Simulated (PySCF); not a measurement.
# HO2 (hydroperoxy): levels of theory compared

We compute a comparison of 6 runs (UHF/STO-3G, U-r2SCAN/def2-TZVPPD, U-wB97X/def2-TZVPPD, UB2PLYP/def2-TZVPPD, UM06-L/def2-TZVPPD, UTPSS/def2-TZVPPD) of HO2 (hydroperoxy). Input form: a Python script.

Program for the calculation: PySCF 2.14.0.

2 further runs of the same task are left out: 2 set aside as unsound or not needed.

**What is known from experiment.**

Laser magnetic resonance on the gaseous radical gives the rotational constants. An early determination, taken from a reference work, has A = 20.358 ± 0.003 cm⁻¹, B = 1.1179 ± 0.0008 cm⁻¹ and C = 1.0567 ± 0.0005 cm⁻¹ [3].

Matrix-isolation spectroscopy gives the vibrational fundamentals. A reference work lists the O–H stretch at 3414 cm⁻¹, the bend at 1389 cm⁻¹ and the O–O stretch at 1101 cm⁻¹ [8]. Infrared spectra of carbon-doped solid argon at 10 K, irradiated with vacuum-ultraviolet light, show a band at 1388.5 cm⁻¹ that is assigned to HOO and labelled ν₁ [7]. Its position is that of the bend, usually numbered ν₂. The O–H stretch needs the most care in a comparison: a harmonic calculation on the free molecule should lie higher by roughly 250 cm⁻¹, mostly through anharmonicity, with a matrix shift of some 20 cm⁻¹ included.

Electron spectroscopy of the gas gives a vertical ionisation energy of 11.5 eV for the outermost valence shell [1]. Another reference work gives a first ionisation energy of 11.35 ± 0.01 eV [2]. The lower figure is what would be expected of an adiabatic threshold, so the two need not conflict.

Thermochemical compilations give the enthalpy of formation of the gas from the elements. One evaluation has 15.2 kJ/mol at 0 K and 12.3 kJ/mol at 298 K [4]. An older 298 K value of 13.8 ± 3.3 kJ/mol [6] agrees with the latter within its uncertainty, whereas another old value, 22.2 ± 8 kJ/mol [5], is too high. Zero-point motion raises the 0 K enthalpy by roughly 15 kJ/mol over a purely electronic reaction energy, because the radical holds more zero-point energy than the H₂ and O₂ from which it is formed.

Sources

[1] a printed reference work, on molecular photoionization in astrophysics and aeronomy
[2] a printed reference work, on ionisation energies of gas-phase atoms and small molecules
[3] a printed reference work, on laser magnetic resonance spectra of gaseous free radicals
[4] a printed reference work, on gas-phase enthalpies of formation of atmospheric species
[5] a printed reference work, on heats of formation of free radicals
[6] a printed reference work, on standard thermodynamic properties of minerals and gases
[7] "Laboratory experiments on the low temperature formation of carbonaceous grains in the ISM" (2017, arXiv:1710.08445)
[8] a printed reference work, on vibrational frequencies of small inorganic molecules

The runs below aren't set against these values.

## Step 1: The system as given

The species is HO2 (3 atoms), meant as a doublet with charge 0. SMILES: `[O]O`. Geometry: relaxed at PBE0-D4/def2-TZVP.

Bond lengths: O1–O2 1.309 Å, O2–H3 0.975 Å. Angles: O1–O2–H3 105.8°.

## Step 2: A single-point energy at UHF/STO-3G (run 1)

input.py

```python
from pyscf import gto

molecule = gto.M(
    atom=[
    ('O', (-0.355150, 0.941950, -0.088650)),
    ('O', (-0.244540, -0.359400, -0.172440)),
    ('H', (0.599690, -0.582550, 0.261090)),
],
    basis='sto-3g',
    verbose=4,
    spin=1,
    max_memory=1860,
)

mf = molecule.UHF()
mf.conv_tol = 1e-10
mf.kernel()
if not mf.converged:
    mf = mf.newton().run(mf.mo_coeff, mf.mo_occ)

e_tot = mf.e_tot
print('E = %.10f Eh' % e_tot)
```

Launch:

```bash
$ OMP_NUM_THREADS=1 python input.py
```

Log:

```text
PySCF version 2.14.0

[INPUT] num. atoms = 3
[INPUT] num. electrons = 17
[INPUT] charge = 0
[INPUT] spin (= nelec alpha-beta = 2S) = 1
[INPUT] symmetry False subgroup None
[INPUT] Mole.unit = angstrom
[INPUT] Symbol           X                Y                Z      unit          X                Y                Z       unit  Magmom
[INPUT]  1 O     -0.355150000000   0.941950000000  -0.088650000000 AA   -0.671136233139   1.780027523034  -0.167524220943 Bohr   0.0
[INPUT]  2 O     -0.244540000000  -0.359400000000  -0.172440000000 AA   -0.462113626501  -0.679167569169  -0.325864372920 Bohr   0.0
[INPUT]  3 H      0.599690000000  -0.582550000000   0.261090000000 AA    1.133249859640  -1.100859953865   0.493388593863 Bohr   0.0

[... 80 lines left out ...]
converged SCF energy = -148.192914081335  <S^2> = 0.75344422  2S+1 = 2.0034413
E = -148.1929140813 Eh
```

Wall time 0.56 s (1 thread of Arm Neoverse V2, shared host); peak memory 0.12 GiB.

## Step 3: The energy at U-r2SCAN/def2-TZVPPD (run 2)

run.py

```python
# hydroperoxy
from pyscf import gto, dft

mol = gto.Mole()
mol.atom = '''
O     -0.671136     1.780028    -0.167524
O     -0.462114    -0.679168    -0.325864
H      1.133250    -1.100860     0.493389
'''
mol.basis = 'def2-tzvppd'
mol.spin = 1
mol.max_memory = 1860
mol.unit = 'bohr'
mol.verbose = 3
mol.build()

mf = dft.UKS(mol, xc='r2scan')
mf.grids.level = 5
mf.conv_tol = 1e-10
mf.kernel()
if not mf.converged:
    mf = mf.newton().run(mf.mo_coeff, mf.mo_occ)

e_final = mf.e_tot
print('E(%s) = %.9f' % ('R2SCAN', e_final))
```

Launch:

```bash
$ OMP_NUM_THREADS=1 python run.py
```

Log:

```text
WARN: HOMO -0.281902117786173 >= LUMO -0.28190211778617

converged SCF energy = -150.905617302277  <S^2> = 0.75477771  2S+1 = 2.004772
E(R2SCAN) = -150.905617302
```

Wall time 32 s (1 thread of Arm Neoverse V2, shared host); peak memory 0.55 GiB.

Runs 3 to 5 aren't shown in full; the table further down has their settings and results.

## Step 4: The energy at UTPSS/def2-TZVPPD (run 6)

input.py

```python
from pyscf import gto, dft

molecule = gto.M(
    atom='O -0.355150 0.941950 -0.088650; O -0.244540 -0.359400 -0.172440; H 0.599690 -0.582550 0.261090',
    max_memory=1860,
    verbose=3,
    spin=1,
    basis='def2-tzvppd',
)

ks = dft.UKS(molecule, xc='tpss')
ks.conv_tol = 1e-10
ks.grids.level = 5
ks.kernel()
if not ks.converged:
    ks = ks.newton().run(ks.mo_coeff, ks.mo_occ)

e_final = ks.e_tot
print('Final energy', e_final)
```

Launch:

```bash
$ OMP_NUM_THREADS=1 python input.py
```

Log:

```text
WARN: HOMO -0.276684013664479 >= LUMO -0.276684013664481

converged SCF energy = -150.998223201103  <S^2> = 0.75296887  2S+1 = 2.0029667
Final energy -150.99822320110266
```

Run time: 30 s. Hardware: 1 thread of Arm Neoverse V2, shared host; peak memory 0.55 GiB.

## Step 5: Overview of the runs

| run | level | integration grid | frozen core orbitals | energy (Eh) | dipole moment (D) | HOMO energy (eV) | LUMO energy (eV) | wall time |
| --- | --- | --- | --- | --- | --- | --- | --- | --- |
| 1 | UHF/STO-3G | – | – | -148.192914 | 1.55 | -9.65 | 9.09 | 0.56 s |
| 2 | U-r2SCAN/def2-TZVPPD | 5 | – | -150.905617 | 2.20 | -6.57 | -4.12 | 32 s |
| 3 | U-wB97X/def2-TZVPPD | 5 | – | -150.937586 | 2.23 | -10.70 | -0.65 | 19 s |
| 4 | UB2PLYP/def2-TZVPPD | 5 | 2 | -150.880812 | 2.12 | -10.09 | -0.91 | 15 s |
| 5 | UM06-L/def2-TZVPPD | 5 | – | -150.950468 | 2.16 | -6.27 | -4.17 | 29 s |
| 6 | UTPSS/def2-TZVPPD | 5 | – | -150.998223 | 2.21 | -6.43 | -4.40 | 30 s |

## Step 6: Results

```
                                 quantity          value
                      run 6: total energy  -150.99822 Eh
                     run 6: dipole moment         2.21 D
run 6: HOMO energy (highest over α and β)       -6.43 eV
 run 6: LUMO energy (lowest over α and β)       -4.40 eV
                              run 6: ⟨S²⟩          0.753
```

**Reading.** The dipole moment (its size) runs from 1.55 D (UHF/STO-3G) to 2.23 D (U-wB97X/def2-TZVPPD). The two ends differ in method and basis. Totals of different functionals can't be ranked against each other. In run 1 the basis is minimal, so the values are rough. All runs together took 2.1 min, the longest 32 s.
